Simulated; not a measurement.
**Carbon monoxide (CO): from a rough start to a minimum**

What shape does carbon monoxide (CO) take? The plan is to relax it, then compute its harmonic vibrations to see whether it is a minimum and to get the zero-point energy and entropy.

Method: RKS PBE0-D4/def2-TZVP; program: unnamed code, Gaussian basis.

Plan: relaxation at PBE0-D4/def2-TZVP; harmonic vibrations at the same level.

1 further run of the same task is left out (set aside as unsound or not needed).

### Step 1. Starting geometry

2 atoms, charge 0, spin multiplicity 1.

Atoms are counted from 1 here; the program's logs count them from 0.

Bond lengths: C1–O2 1.127 Å.

Coordinates:

| atom | x (Å) | y (Å) | z (Å) |
| --- | --- | --- | --- |
| C1 | 0.4816 | -0.1556 | 0.2481 |
| O2 | -0.4816 | 0.1556 | -0.2481 |

The start is a GFN2-xTB geometry.

### Step 2. Optimising with PBE0-D4/def2-TZVP

File in.yaml:

```yaml
crystal:
  periodic: [false, false, false]
  atoms:
    - {symbol: C, position_ang: [0.481580, -0.155600, 0.248090]}
    - {symbol: O, position_ang: [-0.481580, 0.155600, -0.248090]}
basis:
  gaussian: {orbitals: def2-TZVP}
hamiltonian: {xc: pbe0, dispersion: d4}
relax: {f_tol: 0.005, max_steps: 150}
```

Started as:

```bash
dft run in.yaml --threads 2 --pin off --events-out ev --progress --plain --max-ram 32768MiB --backend cpu
```

The runs that follow: Harmonic vibrations.

Q: Predict the results of all the runs planned. Wanted: point group; shift from the start; total energy; dispersion term; dipole moment; wavenumber; zero-point energy.

**Answer**, as computed:

| quantity | value |
| --- | --- |
| point group | C∞v |
| steps | 3 |
| shift from the start (rms) | 0.002 Å |
| total energy | -3081.1805 eV |
| dispersion term | -9 meV |
| dipole moment | 0.13 D |
| wavenumber | 2239 cm⁻¹ |
| zero-point energy | 3.2 kcal/mol |
| entropy at 298.15 K | 197.5 J/(mol K) |

What this shows: The relaxed geometry lies 0.002 Å (rms) from the start; C1–O2 went from 1.127 to 1.123 Å. All wavenumbers are real, so the end point is a minimum. The stiffest mode, 2239 cm⁻¹, is a C–O stretch. Harmonic hybrid wavenumbers usually lie a few per cent above measured fundamentals.

**Sources of the measured values.**

The most precise values are for electronically excited states of the gas, and each belongs to one isotopologue and one vibrational level. Term energies are counted from the lowest rovibrational level of $X\,^1\Sigma^+$.

For $^{13}\mathrm{C}^{17}\mathrm{O}$, Fourier-transform emission and vacuum-ultraviolet absorption spectra place the $v=0$ levels of $A\,^1\Pi$, $B\,^1\Sigma^+$ and $C\,^1\Sigma^+$ at $64757.7221 \pm 0.0010$, $86917.1236 \pm 0.0014$ and $91918.9416 \pm 0.0017\ \mathrm{cm^{-1}}$, the errors being one standard deviation of the fit only [3]. The absolute accuracy of the $B$ and $C$ energies is no better than $0.04\ \mathrm{cm^{-1}}$. The energy of $A\,^1\Pi$ between potential minima lies roughly $300\ \mathrm{cm^{-1}}$ above its $v=0$ term value, because the zero-point energy falls on excitation.

For $^{12}\mathrm{C}^{16}\mathrm{O}$, absorption and laser data give $A\,^1\Pi$ levels at $67675.9408 \pm 0.0006$ ($v=2$), $69088.368 \pm 0.018$ ($v=3$) and $70465.956 \pm 0.007\ \mathrm{cm^{-1}}$ ($v=4$) [6]. The successive spacings, $1412.43$ and $1377.59\ \mathrm{cm^{-1}}$, test an anharmonic potential curve rather than a harmonic frequency.

All these $A\,^1\Pi$ energies are deperturbed: the mixing with neighbouring states has been removed in a fit. They therefore compare with a calculation of the uncoupled state, not directly with observed lines. The mixing matters, since $I\,^1\Sigma^-$ ($v=3$) lies at $67696.79 \pm 0.03\ \mathrm{cm^{-1}}$ [6], only $21\ \mathrm{cm^{-1}}$ above $A\,^1\Pi$ ($v=2$).

The rotational constants of $^{13}\mathrm{C}^{17}\mathrm{O}$ include $1.493035 \pm 0.000018$ and $1.472586 \pm 0.000016\ \mathrm{cm^{-1}}$ for deperturbed $A\,^1\Pi$ with $v=0$ and $1$, and $1.8132349 \pm 0.0000093$ and $1.8095821 \pm 0.0000082\ \mathrm{cm^{-1}}$ for the $v=0$ levels of $B\,^1\Sigma^+$ and $C\,^1\Sigma^+$ [3]. They are to be compared with calculated $B_v$, using the masses of this isotopologue, and not with $B_e$.

For $d\,^3\Delta$ ($v=4$) in $^{12}\mathrm{C}^{16}\mathrm{O}$, absorption by gas at 900 K gives a spin-orbit constant of $-16.52 \pm 0.01\ \mathrm{cm^{-1}}$ and a spin-spin constant of $1.15 \pm 0.03\ \mathrm{cm^{-1}}$, from a fit that held the $A\,^1\Pi$ term energies and rotational constants at earlier values [1]. Both are effective parameters of that fit.

Higher up, laser photodissociation of $^{13}\mathrm{C}^{16}\mathrm{O}$ in a supersonic beam gives a band head at $107201.3 \pm 1.5\ \mathrm{cm^{-1}}$ for the $(5p\sigma)\,^1\Sigma^+$ state and an $R(0)$ line at $107291.4 \pm 1.5\ \mathrm{cm^{-1}}$ for $(5p\pi)\,^1\Pi$, both with $v'=0$ [5]. Neither is a vertical excitation energy.

The thermochemical values come from reference works and serve as general checks. At 298 K they are a formation enthalpy of $-110.54\ \mathrm{kJ/mol}$ [2], a combustion enthalpy of $-283.0\ \mathrm{kJ}$ per mole of CO [8] and a dissociation enthalpy of $256.9\ \mathrm{kcal/mol}$ [4], which is not a well depth. The standard entropy is $197.6\ \mathrm{J/(mol\,K)}$ [7].

The stretching band at $2090\ \mathrm{cm^{-1}}$ belongs to $\mathrm{C}^{18}\mathrm{O}$ formed in an electron-irradiated $^{13}\mathrm{C}^{18}\mathrm{O}{:}\mathrm{CS_2}$ ice at 7 K [9]. It is an anharmonic fundamental of a molecule in a solid, and so only an approximate guide to the free one.

Sources

[1] "VUV-synchrotron absorption studies of N$_2$ and CO at 900 K" (2015, arXiv:1501.03195)
[2] a printed reference work, on heat capacity and heats of formation for combustion
[3] "Fourier-transform spectroscopy of $^{13}$C$^{17}$O and deperturbation analysis of the A$^1\Pi$ ($\nu$ = 0 - 3) levels" (2022, arXiv:2204.11466)
[4] a printed reference work, on bond dissociation energies of gaseous molecules
[5] "Strong and selective isotope effect in the vacuum ultraviolet photodissociation branching ratios of carbon monoxide" (2019, doi:10.1038/s41467-019-11086-z)
[6] "Spectroscopy and perturbation analysis of the CO A$^1\Pi-$X$^1\Sigma^+$ (2,0), (3,0) and (4,0) bands" (2015, arXiv:1510.02509)
[7] a printed reference work, on thermochemical and physical properties of inorganic compounds
[8] a printed reference work, on standard thermochemical data of inorganic and organic substances
[9] "Ice origins of OCS and chemistry of CS2-bearing ice mantles" (2024, arXiv:2410.07736)

From “Laboratory experiments on the low temperature formation of carbonaceous grains in the ISM”, 2017, arxiv:1710.08445, for molecules in a matrix of CO at 10 K: vibrational band 2138.2 cm⁻¹.

From NIST CCCBDB Release 22 (SRD 101), experimental dipoles, for the gas of CO: dipole moment 0.112 D.

From CRC Handbook of Chemistry and Physics, for the gas of CO at 298.15 K: entropy 197.7 J/mol/K.

Wall times with 2 atoms in the input: PBE0-D4/def2-TZVPP single point, 0.25 s; PBE0-D4/def2-TZVP relaxation, 1.1 s; PBE0-D4/def2-TZVP vibrational analysis, 2.5 s. They ran on 2 threads (processor not recorded). Each time covers all that its run computed. The program was a development build.
